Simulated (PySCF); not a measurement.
# NClO (nitrosyl chloride) at r2SCAN/STO-3G

Aim: the energy change on altering one bond length of NClO (nitrosyl chloride) at r2SCAN/STO-3G, from 2 runs. 

The calculation is run with PySCF 2.14.0.

20 further runs of the same task are left out: 11 that didn't finish, 9 set aside as unsound or not needed.

**Experimental background.**

Nitrosyl chloride is a bent triatomic molecule in which nitrogen is the central atom, bonded to oxygen and to chlorine. The properties below refer to the gas and are compiled values from reference works.

The Cl–N–O angle is 113.3° in the r0 structure, which is an effective geometry for the ground vibrational level [6]. The rotational constants of that level are A0 = 2.849 cm⁻¹, B0 = 0.191 cm⁻¹ and C0 = 0.179 cm⁻¹ [6]. Since B0 and C0 differ by only 0.012 cm⁻¹ while A0 is some fifteen times larger, the molecule is a near-prolate asymmetric top. Its total dipole moment is 1.9 D [5], and its first ionisation energy is 10.87 ± 0.01 eV [4].

The enthalpy of formation of the gas from the elements is 51.71 kJ/mol at 298.15 K [1]; a second work lists the standard value as 51.7 kJ/mol [3]. For the ideal gas at 0 K it is 12.83 ± 0.2 kcal/mol [2], or about 54 kJ/mol. The difference of about 2 kJ/mol between the two temperatures is in line with the heat contents involved, as the elements together take up slightly more heat on warming than the compound does. Zero-point motion makes the 0 K enthalpy higher, by roughly 0.7 kcal/mol, than the static energy difference between the molecule and its elements.

Sources

[1] a printed reference work, on standard thermodynamic data of inorganic substances
[2] a printed reference work, on enthalpies of formation of small gas molecules
[3] a printed reference work, on standard thermodynamic properties of inorganic substances
[4] a printed reference work, on gas-phase ionization energies and ion thermochemistry of chlorine compounds
[5] a printed reference work, on dielectric and surface properties of inorganic substances
[6] a printed reference work, on rotational constants and geometry of small molecules

This is context; the session makes no direct comparison.

### Step 1. Starting point

NClO: 3 atoms, total charge 0, spin state singlet. SMILES: `O=NCl`. The coordinates come from a GFN2-xTB relaxation.

Bond lengths: O1–N2 1.163 Å, N2–Cl3 1.793 Å. Angles: O1–N2–Cl3 115.6°.

### Step 2. A single-point energy at r2SCAN/STO-3G

job.py

```python
# nitrosyl chloride
from pyscf import gto, dft

mol = gto.M(
    atom='''
O    0.995450  -0.326040   0.512650
N    0.005860  -0.551390  -0.056070
Cl  -1.001310   0.877440  -0.456580
''',
    verbose=4,
    basis='sto-3g',
    max_memory=1860,
)

calc0 = dft.RKS(mol)
calc0.xc = 'r2scan'
calc0.grids.level = 5
calc0.conv_tol = 1e-10
calc0.kernel()
if not calc0.converged:
    calc0 = calc0.newton().run(calc0.mo_coeff, calc0.mo_occ)

etot = calc0.e_tot
print(f'total energy: {etot:.8f} hartree')
```

The run is started by

```bash
$ OMP_NUM_THREADS=1 python job.py
```

What it wrote:

```text
PySCF version 2.14.0

[INPUT] num. atoms = 3
[INPUT] num. electrons = 32
[INPUT] charge = 0
[INPUT] spin (= nelec alpha-beta = 2S) = 0
[INPUT] symmetry False subgroup None
[INPUT] Mole.unit = angstrom
[INPUT] Symbol           X                Y                Z      unit          X                Y                Z       unit  Magmom
[INPUT]  1 O      0.995450000000  -0.326040000000   0.512650000000 AA    1.881127870698  -0.616126305653   0.968768097758 Bohr   0.0
[INPUT]  2 N      0.005860000000  -0.551390000000  -0.056070000000 AA    0.011073795090  -1.041976087824  -0.105956943804 Bohr   0.0
[INPUT]  3 Cl    -1.001310000000   0.877440000000  -0.456580000000 AA   -1.892201665788   1.658121290738  -0.862811153954 Bohr   0.0

nuclear repulsion = 89.0885641129567
number of shells = 11
number of NR pGTOs = 57
number of NR cGTOs = 19
basis = sto-3g
ecp = {}

******** <class 'pyscf.dft.rks.RKS'> ********
method = RKS
initial guess = minao
damping factor = 0
level_shift factor = 0
DIIS = <class 'pyscf.scf.diis.CDIIS'>
diis_start_cycle = 1
diis_space = 8
diis_damp = 0
SCF conv_tol = 1e-10
SCF conv_tol_grad = None
SCF max_cycles = 50
direct_scf = True
direct_scf_tol = 1e-13
XC library pyscf.dft.libxc version 7.0.0
    S. Lehtola, C. Steigemann, M. J.T. Oliveira, and M. A.L. Marques.,  SoftwareX 7, 1–5 (2018)
XC functionals = r2scan
    J. W. Furness, A. D. Kaplan, J. Ning, J. P. Perdew, and J. Sun.,  J. Phys. Chem. Lett. 11, 8208-8215 (2020)
    J. W. Furness, A. D. Kaplan, J. Ning, J. P. Perdew, and J. Sun.,  J. Phys. Chem. Lett. 11, 9248-9248 (2020)
    J. W. Furness, A. D. Kaplan, J. Ning, J. P. Perdew, and J. Sun.,  J. Phys. Chem. Lett. 11, 8208-8215 (2020)
    J. W. Furness, A. D. Kaplan, J. Ning, J. P. Perdew, and J. Sun.,  J. Phys. Chem. Lett. 11, 9248-9248 (2020)
radial grids:
    Treutler-Ahlrichs [JCP 102, 346 (1995); DOI:10.1063/1.469408] (M4) radial grids

becke partition: Becke, JCP 88, 2547 (1988); DOI:10.1063/1.454033
pruning grids: <function nwchem_prune>
grids dens level: 5
symmetrized grids: False
atomic radii adjust function: <function treutler_atomic_radii_adjust>
small_rho_cutoff = 0
Set gradient conv threshold to 1e-05
Initial guess from minao.
tot grids = 128144
init E= -583.425767185609
  HOMO = -0.26170153217858  LUMO = -0.0928959867503501  gap/eV = 4.59343
cycle= 1 E= -583.180958364509  delta_E= 0.245  |g|= 0.511  |ddm|= 2.82
  HOMO = -0.164597987488658  LUMO = -0.132340420484203  gap/eV = 0.87777
cycle= 2 E= -582.572057045094  delta_E= 0.609  |g|= 1.33  |ddm|= 2.65
  HOMO = -0.164347344577829  LUMO = -0.0466156908930973  gap/eV = 3.20364
cycle= 3 E= -583.124466336006  delta_E= -0.552  |g|= 0.746  |ddm|= 2.47
  HOMO = -0.181831043956046  LUMO = -0.0888188202265177  gap/eV = 2.53099
cycle= 4 E= -583.268350114666  delta_E= -0.144  |g|= 0.148  |ddm|= 1.19
  HOMO = -0.180447178153369  LUMO = -0.0799226331574536  gap/eV = 2.73541
cycle= 5 E= -583.278182046011  delta_E= -0.00983  |g|= 0.023  |ddm|= 0.302
  HOMO = -0.180366532838055  LUMO = -0.0793515576224669  gap/eV = 2.74876
cycle= 6 E= -583.278318104743  delta_E= -0.000136  |g|= 0.00144  |ddm|= 0.0207
  HOMO = -0.180351764429097  LUMO = -0.0792823863667934  gap/eV = 2.75024
cycle= 7 E= -583.278318656041  delta_E= -5.51e-07  |g|= 8.83e-05  |ddm|= 0.00172
  HOMO = -0.180347700285353  LUMO = -0.0792696058330848  gap/eV = 2.75048
cycle= 8 E= -583.27831866029  delta_E= -4.25e-09  |g|= 7.74e-06  |ddm|= 0.000204
  HOMO = -0.18034788213815  LUMO = -0.0792700411999592  gap/eV = 2.75047
cycle= 9 E= -583.27831866031  delta_E= -1.99e-11  |g|= 4.17e-07  |ddm|= 1.12e-05
  HOMO = -0.180347897708537  LUMO = -0.0792701259645042  gap/eV = 2.75047
Extra cycle  E= -583.278318660311  delta_E= -7.96e-13  |g|= 8.29e-07  |ddm|= 2.65e-06
converged SCF energy = -583.278318660311
total energy: -583.27831866 hartree
```

It took 4.2 s on 1 thread of Intel Xeon Platinum 8259CL at 2.50GHz (Skylake/Cascade Lake), shared host; peak memory 0.2 GiB.

### Step 3. The distorted shape

calc.py

```python
from pyscf import gto, dft

mol = gto.M(
    atom=[
    ('O', (1.499018, -1.040431, 0.712898)),
    ('N', (0.509428, -1.265781, 0.144178)),
    ('Cl', (-1.001310, 0.877440, -0.456580)),
],
    max_memory=1860,
    verbose=3,
    basis='sto-3g',
)

mf = dft.RKS(mol)
mf.xc = 'r2scan'
mf.grids.level = 5
mf.conv_tol = 1e-10
mf.kernel()
if not mf.converged:
    mf = mf.newton().run(mf.mo_coeff, mf.mo_occ)

e_final = mf.e_tot
print('Final energy', e_final)
```

The run is started by

```bash
$ OMP_NUM_THREADS=1 python calc.py
```

What it wrote:

```text
SCF not converged.
SCF energy = -579.498300454542
converged SCF energy = -583.246094579775
Final energy -583.2460945797753
```

It took 41 s on 1 thread of Intel Xeon Platinum 8259CL at 2.50GHz (Skylake/Cascade Lake), shared host; peak memory 0.25 GiB.

### Step 4. Summary of results

At r2SCAN/STO-3G:

| quantity | value |
| --- | --- |
| first shape: total energy | -583.27832 Eh |
| first shape: dipole moment | 1.36 D |
| first shape: HOMO energy | -4.91 eV |
| first shape: LUMO energy | -2.16 eV |
| first shape: HOMO–LUMO gap | 2.75 eV |
| distorted shape: total energy | -583.24609 Eh |
| distorted shape: dipole moment | 4.24 D |
| distorted shape: HOMO energy | -4.13 eV |
| distorted shape: LUMO energy | -3.81 eV |
| distorted shape: HOMO–LUMO gap | 0.32 eV |
| energy change with the N2–Cl3 bond stretched from 1.793 to 2.690 Å | 0.877 eV |

In words: One bond (distorted shape) is far stretched, which a spin-restricted single reference describes badly; a broken-symmetry solution may lie lower. With the N2–Cl3 bond stretched from 1.793 to 2.690 Å the energy rises by 0.88 eV (20.2 kcal/mol). The first shape isn't relaxed at this level, so the change isn't measured from a minimum. A restricted reference can't describe the breaking bond well at this length. The minimal basis adds a large error of its own. Mulliken charges (first shape) run from -0.10 on Cl3 to +0.09 on N2; they depend strongly on the basis. Mulliken charges (distorted shape) run from -0.29 on Cl3 to +0.19 on N2.
